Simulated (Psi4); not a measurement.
# LiH (SMILES [LiH]) at wB97M-V/cc-pVTZ

Aim: the vertical singlet–triplet gap of LiH at wB97M-V/cc-pVTZ, from 2 runs. 

Program for the calculation: Psi4 1.11.

**Experimental background.**

Lithium hydride, LiH, free molecule: measured properties

For the X ¹Σ⁺ ground state, reference works give an equilibrium bond length of 1.596 Å [7], with 1.59535 Å [9] and 1.60 Å [10] as further compiled values. The harmonic wavenumber ω_e is 1405.6 cm⁻¹ [7] or 1405.7 cm⁻¹ [6], and the rotational constant B_e is 7.514 cm⁻¹ [7]. Taken with the bond length, this B_e fits ⁷LiH. A rotational constant given simply as B, 7.51 cm⁻¹ [8], matches B_e and not the slightly smaller constant of the vibrational ground level.

The compiled dipole moments are 5.884 D [11], 5.88 D [10] and −5.882 D [12]. The last follows a convention in which a positive sign would put the negative charge on lithium [12], so its minus sign means Li⁺H⁻.

Three lines of the A ¹Σ⁺ – X ¹Σ⁺ system of ⁷LiH were measured by laser-induced fluorescence in a cold supersonic beam, with lithium supplied by laser ablation [5]. From v″ = 0 to v′ = 3, R(0) lies at 805798.1 GHz and R(1) at 805702.4 GHz; from v″ = 1 to v′ = 6, R(0) lies at 797837.6 GHz [5]. The wavemeter's absolute accuracy was ±0.6 GHz, and the frequencies agree with earlier tabulated ones or, for untabulated lines, with values from Dunham coefficients [5]. Each is a transition between single rovibrational levels, to be compared with a calculated level difference and not with a vertical excitation energy.

The compiled energy for dissociation into gaseous atoms is 56 kcal/mol at 0 K [3], and the bond enthalpy at 298 K is 56.91 ± 0.01 kcal/mol [1]. The zero-point energy, about 2 kcal/mol, has to be added to the 0 K value before it is compared with a calculated well depth. The standard enthalpy of formation of the gas is 139.2 kJ/mol [15], which is consistent with the 298 K bond enthalpy.

The compiled electron affinity is 0.342 ± 0.012 eV [4]. Two further compiled values belong to the deuterated molecule, LiD: a first ionization energy of 7.7 ± 0.1 eV [13], and a quadrupole coupling eqQ at the deuteron of 0.033 ± 0.001 MHz, from molecular beam resonance [14]. The isotope shift of the ionization energy is well below the quoted uncertainty.

One compiled dissociation energy, 2.43 eV, is labelled as a room-temperature value [2]. The label is doubtful, since the figure matches the 0 K energy and falls below the 298 K enthalpy.

Sources

[1] a printed reference work, on ionic radii and diatomic bond strengths tables
[2] a printed reference work, on covalent bonding in s-state diatomic molecules
[3] a printed reference work, on heats of formation and dissociation energies
[4] a printed reference work, on electron affinities of molecules and radicals
[5] "A supersonic beam of cold lithium hydride molecules" (2006, arXiv:physics/0612163)
[6] a printed reference work, on ab initio calculations of small molecule properties
[7] a printed reference work, on spectroscopic constants of diatomic molecules
[8] a printed reference work, on rotational energy levels and spectroscopy of linear molecules
[9] a printed reference work, on spectroscopic constants of diatomic molecules
[10] a printed reference work, on bond lengths and dipole moments of small molecules
[11] a printed reference work, on electric dipole moments of small molecules
[12] a printed reference work, on semiempirical orbital calculations compared with observed diatomic molecules
[13] a printed reference work, on gas-phase ionization energies and ion formation enthalpies
[14] a printed reference work, on hyperfine interactions from molecular beam resonance spectroscopy
[15] a printed reference work, on thermodynamic formation data for lead, lithium, magnesium compounds

This is context; the session makes no direct comparison.

## Step 1: Starting point

LiH: 2 atoms, total charge 0, spin state singlet. SMILES: `[LiH]`. The bond length is the measured one.

Bond lengths: Li1–H2 1.596 Å.

## Step 2: The energy at wB97M-V/cc-pVTZ

Input file hli.xyz:

```xyz
2
HLi
Li     0.000000     0.000000     0.000000
H      0.000000     0.000000     1.595700
```

Input file run.py:

```python
import numpy as np
from ase.calculators.psi4 import Psi4
from ase.io import read

atoms = read('hli.xyz')
calc = Psi4(atoms=atoms, method='wb97m-v', basis='cc-pVTZ', memory='1600MB', num_threads=1, charge=0, multiplicity=1, label='calc')
calc.psi4.set_options({'puream': True, 'e_convergence': 1e-09, 'd_convergence': 1e-08, 'scf_type': 'pk', 'dft_radial_points': 99, 'dft_spherical_points': 590})
atoms.calc = calc

print(f'energy: {atoms.get_potential_energy():.6f} eV')
```

On the command line:

```console
$ python run.py
```

calc.dat:

```text
[...]
  Running in c1 symmetry.
[...]
  Nuclear repulsion =    0.994881012727956
[...]
  Multiplicity = 1
[...]
  Nalpha       = 2
  Nbeta        = 2
[...]
    Number of basis functions: 44
[...]
   @RKS iter   1:    -8.03272641694469   -2.36665e-01   3.61380e-03 DIIS/ADIIS
[...]
   @RKS iter   9:    -8.06222475806636   -8.88178e-13   2.70106e-09 DIIS
[...]
    Orbital Energies [Eh]
    ---------------------
    Doubly Occupied:
       1A     -2.123324     2A     -0.281075
    Virtual:
       3A     -0.018830     4A      0.018758     5A      0.018758
       6A      0.058129     7A      0.099153     8A      0.104936
       9A      0.104936    10A      0.158696    11A      0.181916
      12A      0.181916    13A      0.186143    14A      0.186143
      15A      0.257715    16A      0.389492    17A      0.392477
      18A      0.392477    19A      0.464033    20A      0.464033
      21A      0.474783    22A      0.474783    23A      0.481200
      24A      0.481201    25A      0.499082    26A      0.562855
[...]
  @RKS Final Energy:    -8.06222475806636
   => Energetics <=
    Nuclear Repulsion Energy =              0.9948810127279565
    One-Electron Energy =                 -12.4542901948590909
    Two-Electron Energy =                   4.7843507413507771
    DFT Exchange-Correlation Energy =      -1.4048875959596527
    Empirical Dispersion Energy =           0.0000000000000000
    VV10 Nonlocal Energy =                  0.0177212786736527
    Total Energy =                         -8.0622247580663569
[...]
 Multipole Moments:
 ------------------------------------------------------------------------------------
     Multipole            Electronic (a.u.)      Nuclear  (a.u.)        Total (a.u.)
 ------------------------------------------------------------------------------------
 L = 1.  Multiply by 2.5417464519 to convert [e a0] to [Debye]
 Dipole X            :         -0.0000000            0.0000000           -0.0000000
 Dipole Y            :          0.0000000            0.0000000            0.0000000
 Dipole Z            :         -3.7583528            1.5004326           -2.2579203
 Magnitude           :                                                    2.2579203
[...]
```

On the terminal:

```text
energy: -219.384310 eV
```

Run time: 16 s. Hardware: 1 thread of AMD EPYC 7R43 (Zen 3), shared host; peak memory 0.69 GiB.

## Step 3: The triplet at the same level

Input file calc.dat:

```
memory 1600 mb

molecule m {
  0 3
  Li     0.000000     0.000000     0.000000
  H      0.000000     0.000000     1.595700
  symmetry c1
  no_reorient
  no_com
}

set {
  basis cc-pVTZ
  reference uks
  puream true
  e_convergence 1e-09
  d_convergence 1e-08
  scf_type pk
  dft_radial_points 99
  dft_spherical_points 590
  maxiter 100
}

result, w = energy("wb97m-v", return_wfn=True)
```

On the command line:

```console
$ psi4 -n 1 calc.dat calc.out
```

calc.out:

```text
[...]
  Running in c1 symmetry.
[...]
  Nuclear repulsion =    0.994881012727956
[...]
  Multiplicity = 3
[...]
  Nalpha       = 3
  Nbeta        = 1
[...]
    Number of basis functions: 44
[...]
   @UKS iter   1:    -7.92184597281679   -1.25784e-01   1.81750e-03 ADIIS/DIIS
[...]
   @UKS iter  10:    -7.93236970425754   -3.55094e-12   2.18622e-09 DIIS
[...]
   @S^2 Observed:                2.000016321E+00
[...]
    Orbital Energies [Eh]
    ---------------------
    Alpha Occupied:
       1A     -2.161724     2A     -0.528919     3A     -0.152718
    Alpha Virtual:
       4A      0.004937     5A      0.004937     6A      0.023926
       7A      0.076426     8A      0.076426     9A      0.084591
      10A      0.120490    11A      0.148472    12A      0.148472
      13A      0.159781    14A      0.159785    15A      0.196829
      16A      0.282655    17A      0.308571    18A      0.308571
      19A      0.353221    20A      0.360871    21A      0.360871
      22A      0.383205    23A      0.383210    24A      0.389246
      25A      0.389246    26A      0.444586    27A      0.492651
[...]
  @UKS Final Energy:    -7.93236970425754
   => Energetics <=
    Nuclear Repulsion Energy =              0.9948810127279565
    One-Electron Energy =                 -12.0250189483891621
    Two-Electron Energy =                   4.4362634524019882
    DFT Exchange-Correlation Energy =      -1.3560122754390886
    Empirical Dispersion Energy =           0.0000000000000000
    VV10 Nonlocal Energy =                  0.0175170544407625
    Total Energy =                         -7.9323697042575425
[...]
 Multipole Moments:
 ------------------------------------------------------------------------------------
     Multipole            Electronic (a.u.)      Nuclear  (a.u.)        Total (a.u.)
 ------------------------------------------------------------------------------------
 L = 1.  Multiply by 2.5417464519 to convert [e a0] to [Debye]
 Dipole X            :         -0.0000000            0.0000000           -0.0000000
 Dipole Y            :          0.0000000            0.0000000            0.0000000
 Dipole Z            :         -1.5288103            3.0154360            1.4866257
 Magnitude           :                                                    1.4866257
[...]
```

Wall time 19 s (1 thread of AMD EPYC 7R43 (Zen 3), shared host); peak memory 0.68 GiB.

## Step 4: Results

At wB97M-V/cc-pVTZ:

| quantity | value |
| --- | --- |
| singlet: total energy | -8.06222 Eh |
| singlet: dipole moment | 5.74 D |
| singlet: HOMO energy | -7.65 eV |
| singlet: LUMO energy | -0.51 eV |
| singlet: HOMO–LUMO gap | 7.14 eV |
| triplet: total energy | -7.93237 Eh |
| triplet: dipole moment | 3.78 D |
| triplet: HOMO energy (highest over α and β) | -4.16 eV |
| triplet: LUMO energy (lowest over α and β) | -0.26 eV |
| triplet: ⟨S²⟩ | 2.000 |
| vertical energy of the triplet above the singlet | 3.534 eV |

What this shows: At this shape the triplet lies 3.53 eV (81 kcal/mol) above the singlet.
